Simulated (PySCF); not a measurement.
# CO: excited-state relaxation, vibronic structure

Wanted: excited-state relaxation, vibronic structure for CO (`[C-]#[O+]`).

Computed with PySCF 2.14.0 and routines of our own; the level stands in each step. Atoms count from 0.

**What is known from experiment.**

The most precise values are for electronically excited states of the gas, and each belongs to one isotopologue and one vibrational level. Term energies are counted from the lowest rovibrational level of $X\,^1\Sigma^+$.

For $^{13}\mathrm{C}^{17}\mathrm{O}$, Fourier-transform emission and vacuum-ultraviolet absorption spectra place the $v=0$ levels of $A\,^1\Pi$, $B\,^1\Sigma^+$ and $C\,^1\Sigma^+$ at $64757.7221 \pm 0.0010$, $86917.1236 \pm 0.0014$ and $91918.9416 \pm 0.0017\ \mathrm{cm^{-1}}$, the errors being one standard deviation of the fit only [3]. The absolute accuracy of the $B$ and $C$ energies is no better than $0.04\ \mathrm{cm^{-1}}$. The energy of $A\,^1\Pi$ between potential minima lies roughly $300\ \mathrm{cm^{-1}}$ above its $v=0$ term value, because the zero-point energy falls on excitation.

For $^{12}\mathrm{C}^{16}\mathrm{O}$, absorption and laser data give $A\,^1\Pi$ levels at $67675.9408 \pm 0.0006$ ($v=2$), $69088.368 \pm 0.018$ ($v=3$) and $70465.956 \pm 0.007\ \mathrm{cm^{-1}}$ ($v=4$) [6]. The successive spacings, $1412.43$ and $1377.59\ \mathrm{cm^{-1}}$, test an anharmonic potential curve rather than a harmonic frequency.

All these $A\,^1\Pi$ energies are deperturbed: the mixing with neighbouring states has been removed in a fit. They therefore compare with a calculation of the uncoupled state, not directly with observed lines. The mixing matters, since $I\,^1\Sigma^-$ ($v=3$) lies at $67696.79 \pm 0.03\ \mathrm{cm^{-1}}$ [6], only $21\ \mathrm{cm^{-1}}$ above $A\,^1\Pi$ ($v=2$).

The rotational constants of $^{13}\mathrm{C}^{17}\mathrm{O}$ include $1.493035 \pm 0.000018$ and $1.472586 \pm 0.000016\ \mathrm{cm^{-1}}$ for deperturbed $A\,^1\Pi$ with $v=0$ and $1$, and $1.8132349 \pm 0.0000093$ and $1.8095821 \pm 0.0000082\ \mathrm{cm^{-1}}$ for the $v=0$ levels of $B\,^1\Sigma^+$ and $C\,^1\Sigma^+$ [3]. They are to be compared with calculated $B_v$, using the masses of this isotopologue, and not with $B_e$.

For $d\,^3\Delta$ ($v=4$) in $^{12}\mathrm{C}^{16}\mathrm{O}$, absorption by gas at 900 K gives a spin-orbit constant of $-16.52 \pm 0.01\ \mathrm{cm^{-1}}$ and a spin-spin constant of $1.15 \pm 0.03\ \mathrm{cm^{-1}}$, from a fit that held the $A\,^1\Pi$ term energies and rotational constants at earlier values [1]. Both are effective parameters of that fit.

Higher up, laser photodissociation of $^{13}\mathrm{C}^{16}\mathrm{O}$ in a supersonic beam gives a band head at $107201.3 \pm 1.5\ \mathrm{cm^{-1}}$ for the $(5p\sigma)\,^1\Sigma^+$ state and an $R(0)$ line at $107291.4 \pm 1.5\ \mathrm{cm^{-1}}$ for $(5p\pi)\,^1\Pi$, both with $v'=0$ [5]. Neither is a vertical excitation energy.

The thermochemical values come from reference works and serve as general checks. At 298 K they are a formation enthalpy of $-110.54\ \mathrm{kJ/mol}$ [2], a combustion enthalpy of $-283.0\ \mathrm{kJ}$ per mole of CO [8] and a dissociation enthalpy of $256.9\ \mathrm{kcal/mol}$ [4], which is not a well depth. The standard entropy is $197.6\ \mathrm{J/(mol\,K)}$ [7].

The stretching band at $2090\ \mathrm{cm^{-1}}$ belongs to $\mathrm{C}^{18}\mathrm{O}$ formed in an electron-irradiated $^{13}\mathrm{C}^{18}\mathrm{O}{:}\mathrm{CS_2}$ ice at 7 K [9]. It is an anharmonic fundamental of a molecule in a solid, and so only an approximate guide to the free one.

Sources

[1] "VUV-synchrotron absorption studies of N$_2$ and CO at 900 K" (2015, arXiv:1501.03195)
[2] a printed reference work, on heat capacity and heats of formation for combustion
[3] "Fourier-transform spectroscopy of $^{13}$C$^{17}$O and deperturbation analysis of the A$^1\Pi$ ($\nu$ = 0 - 3) levels" (2022, arXiv:2204.11466)
[4] a printed reference work, on bond dissociation energies of gaseous molecules
[5] "Strong and selective isotope effect in the vacuum ultraviolet photodissociation branching ratios of carbon monoxide" (2019, doi:10.1038/s41467-019-11086-z)
[6] "Spectroscopy and perturbation analysis of the CO A$^1\Pi-$X$^1\Sigma^+$ (2,0), (3,0) and (4,0) bands" (2015, arXiv:1510.02509)
[7] a printed reference work, on thermochemical and physical properties of inorganic compounds
[8] a printed reference work, on standard thermochemical data of inorganic and organic substances
[9] "Ice origins of OCS and chemistry of CS2-bearing ice mantles" (2024, arXiv:2410.07736)

This is context; the session makes no direct comparison.

## 1. The system as given

2 atoms, charge 0, multiplicity 1; geometry from: GFN2-xTB.

## 2. Optimising the geometry at B3LYP/def2-TZVP

The job: settings as JSON, then the geometry in Å.

```
{"job": {"xc": "B3LYP", "basis": "def2-TZVP", "grid": 1, "kind": "geom"}, "charge": 0, "multiplicity": 1}
C      0.565010    -0.003012    -0.002697
O     -0.562253     0.004281    -0.011452
```

Launch:

```
$ OMP_NUM_THREADS=1 python excited_run.py task.json out
```

The driver reads the jobs from task.json and runs them one after another.

Output:

```text
step   0  E = -113.36250611  max force = 0.005763
step   1  E = -113.36251674  max force = 0.000202
optimisation converged
```

Run time: 0.73 s. Hardware: 1 thread of Arm Neoverse V2, shared host.

Energy and force along the way:

| step | energy from step 0 (eV) | largest force component (eV/Å) |
| --- | --- | --- |
| 0 | 0.0000 | 0.2963 |
| 1 | -0.0003 | 0.0104 |

The bond:

| bond | before (Å) | after (Å) | change (Å) |
| --- | --- | --- | --- |
| C0–O1 | 1.127 | 1.125 | -0.002 |

The next job starts from the end point, and lists it.

```
                       at the end point           value
point group (found at 0.08 Å tolerance)           Cinfv
             rotational constants (GHz)  58.245, 58.245
                      dipole moment (D)            0.11
```

## 3. Excited-state relaxation: TDDFT B3LYP/def2-TZVP

The job: settings as JSON, then the geometry in Å.

```
{"job": {"kind": "xopt", "state": "S1", "method": "TDDFT", "freq": true, "xc": "B3LYP", "basis": "def2-TZVP", "grid": 1}, "charge": 0, "multiplicity": 1}
C      0.552278    -0.096705     0.051442
O     -0.549517     0.097972    -0.065582
```

With the program's defaults for keys left out, this is: TDDFT B3LYP/def2-TZVP excited-state geometry optimisation, gas phase.

Output:

```text
final grid: 10360 points
cycle   1  E = -113.2999077048  dE =  2.133e-01  |g| = 6.006e-01  |ddm| = 1.317e+00
cycle   2  E = -112.9459745559  dE =  3.539e-01  |g| = 1.511e+00  |ddm| = 7.780e-01
cycle   3  E = -113.3620424112  dE = -4.161e-01  |g| = 4.266e-02  |ddm| = 5.762e-01
cycle   4  E = -113.3624670171  dE = -4.246e-04  |g| = 1.458e-02  |ddm| = 5.103e-02
cycle   5  E = -113.3625157127  dE = -4.870e-05  |g| = 2.403e-03  |ddm| = 1.189e-02
cycle   6  E = -113.3625167222  dE = -1.009e-06  |g| = 2.915e-04  |ddm| = 1.017e-03
cycle   7  E = -113.3625167382  dE = -1.594e-08  |g| = 2.697e-05  |ddm| = 1.386e-04
cycle   8  E = -113.3625167383  dE = -1.390e-10  |g| = 9.653e-07  |ddm| = 1.239e-05
converged SCF energy = -113.3625167383

vertical S1 at the ground-state geometry: 8.4871 eV
step    E(state)/Eh    max force   excitation/eV  root
  0    -113.04771791   0.202678     8.5624      1
  1    -113.06633803   0.034306     7.7341      1
  2    -113.06693561   0.018695     7.6264      1
  3    -113.06720736   0.001669     7.4986      1
  4    -113.06720982   0.000070     7.4859      1
optimisation converged
vertical emission 7.4859 eV, adiabatic 8.0357 eV, Stokes shift 1.0011 eV, reorganisation 0.4513 (excited) and 0.5498 eV (ground)
in toluene: absorption 8.3909 eV (f = 0.0952, root 2), emission 7.4115 eV (f = 0.0558, root 1)
in water: absorption 8.4458 eV (f = 0.0921, root 2), emission 7.3211 eV (f = 0.0657, root 1)
zero-point change -0.0411 eV, 0-0 energy 7.9946 eV
frequencies of the excited state (cm-1): 1552
```

It took 12 s on 1 thread of Arm Neoverse V2, shared host.

In short:

| quantity | value |
| --- | --- |
| vertical absorption, S1 | 8.49 eV |
| adiabatic energy, S1 | 8.04 eV |
| vertical emission, S1 | 7.49 eV |
| Stokes shift, S1 | 1.00 eV |
| geometry moved (RMSD), S1 | 0.054 Å |

Bonds that changed most:

```csv
bond,start (Å),end (Å)
C0–O1,1.125,1.231
```

## 4. Excited-state relaxation: UKS B3LYP/def2-TZVP

The job: settings as JSON, then the geometry in Å.

```
{"job": {"kind": "xopt", "state": "T1", "method": "UKS", "freq": true, "xc": "B3LYP", "basis": "def2-TZVP", "grid": 1}, "charge": 0, "multiplicity": 1}
C      0.552278    -0.096705     0.051442
O     -0.549517     0.097972    -0.065582
```

Level: UKS B3LYP/def2-TZVP excited-state geometry optimisation, gas phase.

Output:

```text
final grid: 10360 points
cycle   1  E = -113.2999077048  dE =  2.133e-01  |g| = 6.006e-01  |ddm| = 1.317e+00
cycle   2  E = -112.9459745559  dE =  3.539e-01  |g| = 1.511e+00  |ddm| = 7.780e-01
cycle   3  E = -113.3620424112  dE = -4.161e-01  |g| = 4.266e-02  |ddm| = 5.762e-01
cycle   4  E = -113.3624670171  dE = -4.246e-04  |g| = 1.458e-02  |ddm| = 5.103e-02
cycle   5  E = -113.3625157127  dE = -4.870e-05  |g| = 2.403e-03  |ddm| = 1.189e-02
cycle   6  E = -113.3625167222  dE = -1.009e-06  |g| = 2.915e-04  |ddm| = 1.017e-03
cycle   7  E = -113.3625167382  dE = -1.594e-08  |g| = 2.697e-05  |ddm| = 1.386e-04
cycle   8  E = -113.3625167383  dE = -1.390e-10  |g| = 9.653e-07  |ddm| = 1.239e-05
converged SCF energy = -113.3625167383

vertical T1 at the ground-state geometry: 6.1672 eV
step    E(state)/Eh    max force   <S^2>
  0    -113.13338449   0.175831    2.0082
  1    -113.14633696   0.014440    2.0103
  2    -113.14643691   0.006644    2.0104
  3    -113.14646434   0.000190    2.0105
  4    -113.14646439   0.000065    2.0105
optimisation converged
vertical emission 5.5701 eV, adiabatic 5.8791 eV, Stokes shift 0.5971 eV, reorganisation 0.2881 (excited) and 0.3090 eV (ground)
zero-point change -0.0267 eV, 0-0 energy 5.8524 eV
frequencies of the excited state (cm-1): 1784
```

It took 6.2 s on 1 thread of Arm Neoverse V2, shared host.

In short:

```
                                     quantity    value
vertical gap at the ground-state geometry, T1  6.17 eV
                         adiabatic energy, T1  5.88 eV
     vertical gap at the relaxed geometry, T1  5.57 eV
               difference of the two gaps, T1  0.60 eV
                    geometry moved (RMSD), T1  0.039 Å
```

Bonds that changed most:

| bond | start (Å) | end (Å) |
| --- | --- | --- |
| C0–O1 | 1.125 | 1.202 |

## 5. Excited-state relaxation: TDA B3LYP/def2-TZVP

The job: settings as JSON, then the geometry in Å.

```
{"job": {"kind": "xopt", "state": "T1", "method": "TDA", "xc": "B3LYP", "basis": "def2-TZVP", "grid": 1}, "charge": 0, "multiplicity": 1}
C      0.552278    -0.096705     0.051442
O     -0.549517     0.097972    -0.065582
```

Level: TDA B3LYP/def2-TZVP excited-state geometry optimisation, gas phase.

Output:

```text
final grid: 10360 points
cycle   1  E = -113.2999077048  dE =  2.133e-01  |g| = 6.006e-01  |ddm| = 1.317e+00
cycle   2  E = -112.9459745559  dE =  3.539e-01  |g| = 1.511e+00  |ddm| = 7.780e-01
cycle   3  E = -113.3620424112  dE = -4.161e-01  |g| = 4.266e-02  |ddm| = 5.762e-01
cycle   4  E = -113.3624670171  dE = -4.246e-04  |g| = 1.458e-02  |ddm| = 5.103e-02
cycle   5  E = -113.3625157127  dE = -4.870e-05  |g| = 2.403e-03  |ddm| = 1.189e-02
cycle   6  E = -113.3625167222  dE = -1.009e-06  |g| = 2.915e-04  |ddm| = 1.017e-03
cycle   7  E = -113.3625167382  dE = -1.594e-08  |g| = 2.697e-05  |ddm| = 1.386e-04
cycle   8  E = -113.3625167383  dE = -1.390e-10  |g| = 9.653e-07  |ddm| = 1.239e-05
converged SCF energy = -113.3625167383

vertical T1 at the ground-state geometry: 6.0926 eV
step    E(state)/Eh    max force   excitation/eV  root
  0    -113.13619775   0.171174     6.1547      1
  1    -113.14837650   0.013707     5.5997      1
  2    -113.14846537   0.006146     5.5665      1
  3    -113.14848833   0.000157     5.5396      1
  4    -113.14848825   0.000072     5.5386      1
optimisation converged
vertical emission 5.5386 eV, adiabatic 5.8240 eV, Stokes shift 0.5540 eV, reorganisation 0.2686 (excited) and 0.2854 eV (ground)
```

Wall time 2.6 s (1 thread of Arm Neoverse V2, shared host); peak memory 0.28 GiB.

In short:

```
                                     quantity    value
vertical gap at the ground-state geometry, T1  6.09 eV
                         adiabatic energy, T1  5.82 eV
     vertical gap at the relaxed geometry, T1  5.54 eV
               difference of the two gaps, T1  0.55 eV
                    geometry moved (RMSD), T1  0.037 Å
```

Bonds that changed most:

```
 bond  start (Å)  end (Å)
C0–O1      1.125    1.199
```

## 6. Vibronic structure: TDDFT B3LYP/def2-TZVP

The job: settings as JSON, then the geometry in Å.

```
{"job": {"kind": "vib", "tda": false, "freq": true, "xc": "B3LYP", "basis": "def2-TZVP", "grid": 1}, "charge": 0, "multiplicity": 1}
C      0.552278    -0.096705     0.051442
O     -0.549517     0.097972    -0.065582
```

With the program's defaults for keys left out, this is: TDDFT B3LYP/def2-TZVP vertical-gradient vibronic structure (displaced harmonic oscillators, Condon), gas phase.

Output:

```text
final grid: 10360 points
cycle   1  E = -113.2999077048  dE =  2.133e-01  |g| = 6.006e-01  |ddm| = 1.317e+00
cycle   2  E = -112.9459745559  dE =  3.539e-01  |g| = 1.511e+00  |ddm| = 7.780e-01
cycle   3  E = -113.3620424112  dE = -4.161e-01  |g| = 4.266e-02  |ddm| = 5.762e-01
cycle   4  E = -113.3624670171  dE = -4.246e-04  |g| = 1.458e-02  |ddm| = 5.103e-02
cycle   5  E = -113.3625157127  dE = -4.870e-05  |g| = 2.403e-03  |ddm| = 1.189e-02
cycle   6  E = -113.3625167222  dE = -1.009e-06  |g| = 2.915e-04  |ddm| = 1.017e-03
cycle   7  E = -113.3625167382  dE = -1.594e-08  |g| = 2.697e-05  |ddm| = 1.386e-04
cycle   8  E = -113.3625167383  dE = -1.390e-10  |g| = 9.653e-07  |ddm| = 1.239e-05
converged SCF energy = -113.3625167383

Singlet excitations (eV, f): 8.487 (0.0842)  8.487 (0.0842)  9.808 (0.0000)  10.128 (0.0000)  10.128 (0.0000)  12.402 (0.0179)

State S1  8.4871 eV  f = 0.08416  H->L 0.97
  relaxed dipole 0.447 D, largest gradient of the excitation energy 0.1843 Eh/bohr
  mode    cm-1        S   lambda/meV  Raman
    1   2214.5    1.3789     378.6   1.000
  reorganisation energy 0.3786 eV, total S 1.379, 0-0 8.1085 eV
  absorption maximum 8.382 eV, width 0.574 eV

State S2  8.4871 eV  f = 0.08416  H->L+1 0.97
  relaxed dipole 0.447 D, largest gradient of the excitation energy 0.1843 Eh/bohr
  mode    cm-1        S   lambda/meV  Raman
    1   2214.5    1.3789     378.6   1.000
  reorganisation energy 0.3786 eV, total S 1.379, 0-0 8.1085 eV
  absorption maximum 8.382 eV, width 0.574 eV

State S6  12.4021 eV  f = 0.01791  H->L+2 0.91
  relaxed dipole 2.557 D, largest gradient of the excitation energy 0.0111 Eh/bohr
  mode    cm-1        S   lambda/meV  Raman

  reorganisation energy 0.0014 eV, total S 0.005, 0-0 12.4008 eV
  absorption maximum 12.401 eV, width 0.038 eV

State T1  6.0926 eV  f = 0.00000  H->L 0.98
  relaxed dipole 1.314 D, largest gradient of the excitation energy 0.1514 Eh/bohr
  mode    cm-1        S   lambda/meV  Raman
    1   2214.5    0.9302     255.4   1.000
  reorganisation energy 0.2554 eV, total S 0.930, 0-0 5.8372 eV
  absorption maximum 5.837 eV, width 0.312 eV
```

Wall time 0.87 s (1 thread of Arm Neoverse V2, shared host); peak memory 0.29 GiB.

## 7. What came out

| quantity | value |
| --- | --- |
| point group | Cinfv |
| rotational constants (main isotopes) | 58.24, 58.24 GHz |
| vertical absorption, S1 (step 3, TDDFT B3LYP/def2-TZVP) | 8.49 eV |
| adiabatic energy, S1 (step 3, TDDFT B3LYP/def2-TZVP) | 8.04 eV |
| vertical emission, S1 (step 3, TDDFT B3LYP/def2-TZVP) | 7.49 eV |
| Stokes shift, S1 (step 3, TDDFT B3LYP/def2-TZVP) | 1.00 eV |
| vertical gap at the ground-state geometry, T1 (step 4, UKS B3LYP/def2-TZVP) | 6.17 eV |
| adiabatic energy, T1 (step 4, UKS B3LYP/def2-TZVP) | 5.88 eV |
| vertical gap at the relaxed geometry, T1 (step 4, UKS B3LYP/def2-TZVP) | 5.57 eV |
| difference of the two gaps, T1 (step 4, UKS B3LYP/def2-TZVP) | 0.60 eV |
| vertical gap at the ground-state geometry, T1 (step 5, TDA B3LYP/def2-TZVP) | 6.09 eV |
| adiabatic energy, T1 (step 5, TDA B3LYP/def2-TZVP) | 5.82 eV |
| vertical gap at the relaxed geometry, T1 (step 5, TDA B3LYP/def2-TZVP) | 5.54 eV |
| difference of the two gaps, T1 (step 5, TDA B3LYP/def2-TZVP) | 0.55 eV |
| S1: vertical, reorganisation, 0-0, total S (step 6, TDDFT B3LYP/def2-TZVP, modes from B3LYP/def2-TZVP) | 8.49, 0.38, 8.11 eV; 1.4 |
| S2: vertical, reorganisation, 0-0, total S (step 6, TDDFT B3LYP/def2-TZVP, modes from B3LYP/def2-TZVP) | 8.49, 0.38, 8.11 eV; 1.4 |
| S6: vertical, reorganisation, 0-0, total S (step 6, TDDFT B3LYP/def2-TZVP, modes from B3LYP/def2-TZVP) | 12.40, 0.00, 12.40 eV; 0.0 |

What this shows: The start was all but relaxed already: 1 step gained 0.3 meV. In step 3 (excited-state relaxation), among the bonds C0–O1 changes most, from 1.125 to 1.231 Å. In step 4 (excited-state relaxation), among the bonds C0–O1 changes most, from 1.125 to 1.202 Å. In step 5 (excited-state relaxation), among the bonds C0–O1 changes most, from 1.125 to 1.199 Å. The vibronic model keeps the ground-state modes and shifts them along the gradient alone, so it can miss much of the relaxation that a full optimisation finds. ΔSCF (UKS) and response values aren't on one footing and may follow different states, so their differences aren't method errors alone, and singlets and triplets from the two don't rank.
